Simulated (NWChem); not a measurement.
**One shape, several levels: C4H8 (isobutene)**

We compute a comparison of 6 runs (HF/STO-3G, HF/3-21G, HF/def2-SVP, SVWN5/6-31G*, PBE0/def2-TZVP, CCSD(T)/6-31G*) of C4H8 (isobutene). 

The calculation is run with NWChem 7.3.0.

1 further run of the same task is left out (set aside as unsound or not needed). Runs told in other sessions of the task aren't counted.

**Experimental background.**

Isobutene, C₄H₈: measured properties of the free molecule

Millimetre and submillimetre absorption spectroscopy of low-pressure gas at room temperature gives the rotational constants of the main isotopologue in its ground vibrational state: A = 9133.36452 ± 0.00012 MHz, B = 8381.87456 ± 0.00012 MHz and C = 4615.97690 ± 0.00011 MHz [1]. These constants include zero-point vibrational averaging, whose effect far exceeds the quoted uncertainties; constants computed from an equilibrium geometry would normally be slightly larger.

Gas-phase infrared spectroscopy, quoted from earlier work, places the A₁ fundamental ν₄ at 1661.1 cm⁻¹ [1]. For ν₁₉ (B₁) and ν₂₂ (B₂), the middle of three band features lies at 889.7 and 3086.0 cm⁻¹ respectively [1]. The B₁ and B₂ labels exchange if the molecular axes are chosen differently. All three are anharmonic fundamentals; for the C–H stretch ν₂₂, the harmonic frequency is higher by roughly 100 cm⁻¹ or more.

Two kinds of spectroscopy give the barrier to methyl internal rotation, both quoted from earlier work. Torsional vibrations in the gas phase lead to an effective barrier of 728 ± 3 cm⁻¹, or about 2.1 kcal/mol, while a microwave study gives 2.21 kcal/mol; the source regards the two as similar, and reports a higher barrier from the solid [1]. The gas-phase difference may come from the models used to extract the barrier. An old compiled value is 9.2 kJ/mol [7], close to the microwave result.

Compiled thermochemical data give an ideal-gas formation enthalpy of −17.9 kJ/mol at 298 K [2]. An older compilation has −3.343 kcal/mol [3], less negative than the modern value of about −4.0 kcal/mol. The compiled enthalpy of combustion to liquid water, −647.2 kcal/mol [8], is also old, and about 2 kcal/mol too large in magnitude.

Other compiled values are a first ionisation energy of 9.23 eV [4], a dipole moment of 0.5 debye [5] and, from proton NMR, a shift of 4.6 ppm for the olefinic =CH₂ protons [6]. They serve as general checks rather than fine tests.

Sources

[1] "Millimetre and submillimetre spectroscopy of isobutene and its detection in the molecular cloud G+0.693" (2023, arXiv:2309.17236)
[2] a printed reference work, on hydrocarbon photochemistry in outer planet atmospheres
[3] a printed reference work, on heats and free energies of formation of compounds
[4] a printed reference work, on ionisation energies of atoms and small molecules
[5] a printed reference work, on calculated versus experimental dipole moments of hydrocarbons
[6] a printed reference work, on proton NMR chemical shifts of organic compounds
[7] a printed reference work, on rotational constants, vibrational frequencies and rotation barriers of molecules
[8] a printed reference work, on heats of combustion of organic compounds

This is context; the session makes no direct comparison.

**1. Starting point**

The species is C4H8 (12 atoms), meant as a singlet with charge 0. As SMILES, `C=C(C)C`. The coordinates come from a PBE0-D4/def2-TZVP relaxation.

Bond lengths: C1–C2 1.329 Å, C2–C3 1.496 Å, C2–C4 1.496 Å, C1–H5 1.085 Å, C1–H6 1.085 Å, C3–H7 1.095 Å, C3–H8 1.091 Å, C3–H9 1.095 Å, C4–H10 1.095 Å, C4–H11 1.091 Å, C4–H12 1.095 Å. Some angles: C1–C2–C3 122.2°, C1–C2–C4 122.2°, C3–C2–C4 115.7°, C2–C1–H5 121.4°, C2–C1–H6 121.4°, C2–C3–H7 110.8°, C2–C3–H8 111.8°, C2–C3–H9 110.8°, C2–C4–H10 110.8°, C2–C4–H11 111.8°.

**2. Energy and gradient at HF/STO-3G (run 1)**

c4h8.nw reads:

```
start c4h8
title "C4H8 gradient"
memory total 2200 mb

geometry noautosym nocenter noautoz
C    -0.574120    1.411480   -0.250890
C    -0.080110    0.196690   -0.034980
C     0.052960   -0.375770    1.340390
C     0.379100   -0.686080   -1.151630
H    -0.665480    1.815140   -1.253360
H    -0.904100    2.041770    0.567700
H    -0.516670   -1.306910    1.430310
H    -0.299190    0.318290    2.104310
H     1.096630   -0.627710    1.556930
H    -0.178340   -1.628870   -1.155760
H     0.254300   -0.208180   -2.123920
H     1.435040   -0.949860   -1.029100
end

basis spherical bse
* library STO-3G
end

scf
thresh 1e-08
maxiter 80
print medium
end

task scf gradient
```

Started as:

```bash
$ nwchem c4h8.nw > c4h8.out
```

The program printed:

```text
[...]
  functions       =    28
[...]
  wavefunction    = RHF
[...]
         Total SCF energy =   -154.243721534162
      One-electron energy =   -445.834891271460
      Two-electron energy =    171.415126520087
 Nuclear repulsion energy =    120.176043217211
        Time for solution =      1.1s
[...]
                         RHF ENERGY GRADIENTS
    atom               coordinates                        gradient
                 x          y          z           x          y          z
   1 C      -1.084929   2.667310  -0.474113   -0.009127   0.022662  -0.004017
   2 C      -0.151386   0.371690  -0.066103    0.019515  -0.048101   0.008544
   3 C       0.100080  -0.710102   2.532970   -0.004160   0.014973  -0.027166
   4 C       0.716395  -1.296503  -2.176265   -0.010442   0.020944   0.020785
   5 H      -1.257575   3.430117  -2.368507    0.000333  -0.000024  -0.004335
   6 H      -1.708501   3.858386   1.072797   -0.000796   0.001027   0.004152
   7 H      -0.976365  -2.469702   2.702894   -0.002039  -0.005773   0.000346
   8 H      -0.565387   0.601481   3.976569   -0.001629   0.003160   0.003806
   9 H       2.072330  -1.186200   2.942171    0.005477  -0.002616   0.000942
  10 H      -0.337014  -3.078118  -2.184070   -0.002070  -0.005756   0.000550
  11 H       0.480557  -0.393403  -4.013627   -0.000510   0.002096  -0.004744
[...]
```

Wall time 1.8 s (1 thread of Intel Xeon 6975P-C (Granite Rapids), shared host); peak memory 0.1 GiB.

**3. Energy and forces at HF/3-21G (run 2)**

struct.nw reads:

```
START struct
memory total 2200 mb

GEOMETRY units angstroms noautosym nocenter noautoz
  C     -0.574120     1.411480    -0.250890
  C     -0.080110     0.196690    -0.034980
  C      0.052960    -0.375770     1.340390
  C      0.379100    -0.686080    -1.151630
  H     -0.665480     1.815140    -1.253360
  H     -0.904100     2.041770     0.567700
  H     -0.516670    -1.306910     1.430310
  H     -0.299190     0.318290     2.104310
  H      1.096630    -0.627710     1.556930
  H     -0.178340    -1.628870    -1.155760
  H      0.254300    -0.208180    -2.123920
  H      1.435040    -0.949860    -1.029100
END

BASIS spherical bse
  * library 3-21G
END

SCF
  thresh 1e-08
  maxiter 80
  noprint "final vectors analysis"
END

TASK scf gradient
```

Started as:

```bash
$ nwchem struct.nw > struct.out
```

The program printed:

```text
[...]
  functions       =    52
[...]
  wavefunction    = RHF
[...]
         Total SCF energy =   -155.246149569146
      One-electron energy =   -445.757637093498
      Two-electron energy =    170.335444307141
 Nuclear repulsion energy =    120.176043217211
        Time for solution =      1.3s
[...]
                         RHF ENERGY GRADIENTS
    atom               coordinates                        gradient
                 x          y          z           x          y          z
   1 C      -1.084929   2.667310  -0.474113   -0.002187   0.005596  -0.000983
   2 C      -0.151386   0.371690  -0.066103    0.009083  -0.022461   0.003986
   3 C       0.100080  -0.710102   2.532970   -0.002275   0.008125  -0.014426
   4 C       0.716395  -1.296503  -2.176265   -0.005607   0.011288   0.010978
   5 H      -1.257575   3.430117  -2.368507   -0.000282   0.002103  -0.007923
   6 H      -1.708501   3.858386   1.072797   -0.002231   0.003937   0.006844
   7 H      -0.976365  -2.469702   2.702894   -0.001939  -0.005199   0.000692
   8 H      -0.565387   0.601481   3.976569   -0.001915   0.003834   0.003832
   9 H       2.072330  -1.186200   2.942171    0.004952  -0.002304   0.001240
  10 H      -0.337014  -3.078118  -2.184070   -0.001867  -0.005278   0.000112
  11 H       0.480557  -0.393403  -4.013627   -0.000758   0.002734  -0.005003
[...]
```

Wall time 2 s (1 thread of Intel Xeon 6975P-C (Granite Rapids), shared host); peak memory 0.1 GiB.

Runs 3 to 5 aren't shown in full; the table further down has their settings and results.

**4. The energy at CCSD(T)/6-31G(d) (spherical functions) (run 6)**

a.xyz reads:

```xyz
12
C4H8 ccsd(t)
C     -0.574120     1.411480    -0.250890
C     -0.080110     0.196690    -0.034980
C      0.052960    -0.375770     1.340390
C      0.379100    -0.686080    -1.151630
H     -0.665480     1.815140    -1.253360
H     -0.904100     2.041770     0.567700
H     -0.516670    -1.306910     1.430310
H     -0.299190     0.318290     2.104310
H      1.096630    -0.627710     1.556930
H     -0.178340    -1.628870    -1.155760
H      0.254300    -0.208180    -2.123920
H      1.435040    -0.949860    -1.029100
```

a.nw reads:

```
start a
title "C4H8 ccsd(t)"
memory total 2200 mb
charge 0
geometry units angstroms noautosym nocenter noautoz
 load a.xyz
end
basis spherical bse
 * library 6-31G*
end
scf
 thresh 1e-08
 maxiter 80
end
ccsd
 freeze core 4
 maxiter 60
end
task ccsd(t)
```

Started as:

```bash
$ nwchem a.nw > a.out
```

The program printed:

```text
[...]
  functions       =    72
[...]
  wavefunction    = RHF
[...]
         Total SCF energy =   -156.109309264676
      One-electron energy =   -447.089156829713
      Two-electron energy =    170.803804347827
 Nuclear repulsion energy =    120.176043217211
        Time for solution =      4.9s
[...]
 Total MP2 energy:           -156.621511751092498
[...]
             energy      energy      error      ampl     ampl      Block
                                                time     time      time
[...]
 Total CCSD energy:           -156.671474474282434
[...]
 Total CCSD+T(CCSD) energy:           -156.689781082306212
[...]
 Total CCSD(T) energy:                -156.689046073435208
[...]
```

It took 53 s on 1 thread of Intel Xeon 6975P-C (Granite Rapids), shared host; peak memory 0.18 GiB.

**5. All runs side by side**

```
run                                 level  iteration cap   module  energy (Eh)  dipole moment (D) of the reference  HOMO energy (eV)  LUMO energy (eV)  wall time
  1                             HF/STO-3G             80      scf  -154.243722                                0.41             -8.01              8.77      1.8 s
  2                              HF/3-21G             80      scf  -155.246150                                0.49                 –                 –        2 s
  3                           HF/def2-SVP             80      scf  -156.001401                                0.56             -9.45              4.79       11 s
  4    SVWN5/6-31G* (spherical functions)            100      dft  -155.704328                                0.60             -5.70             -0.10       14 s
  5                        PBE0/def2-TZVP            100      dft  -157.080357                                0.58                 –                 –       70 s
  6  CCSD(T)/6-31G* (spherical functions)             80  ccsd(t)  -156.689046                                   –             -9.32              5.19       53 s
```

**6. Summary of results**

| quantity | value |
| --- | --- |
| run 6: total energy | -156.68905 Eh |
| run 6: HOMO energy (Hartree–Fock orbitals) | -9.32 eV |
| run 6: LUMO energy (Hartree–Fock orbitals) | 5.19 eV |
| run 6: HOMO–LUMO gap (Hartree–Fock orbitals) | 14.51 eV |
| run 6: correlation energy (4 core orbitals frozen) | -579.7 mEh |
| run 6: (T) correction | -17.57 mEh |

What this shows: Over runs 1, 2, 3, 4, 5 the dipole moment (its size) runs from 0.41 D (HF/STO-3G) to 0.60 D (SVWN5/6-31G*). The two ends differ in method and basis. Over runs 1, 3, 4 the HOMO–LUMO gap runs from 5.60 eV (SVWN5/6-31G*) to 16.78 eV (HF/STO-3G). Totals of different functionals can't be ranked against each other. In run 1 the basis is minimal, so the values are rough. All runs together took 2.5 min, the longest 70 s.
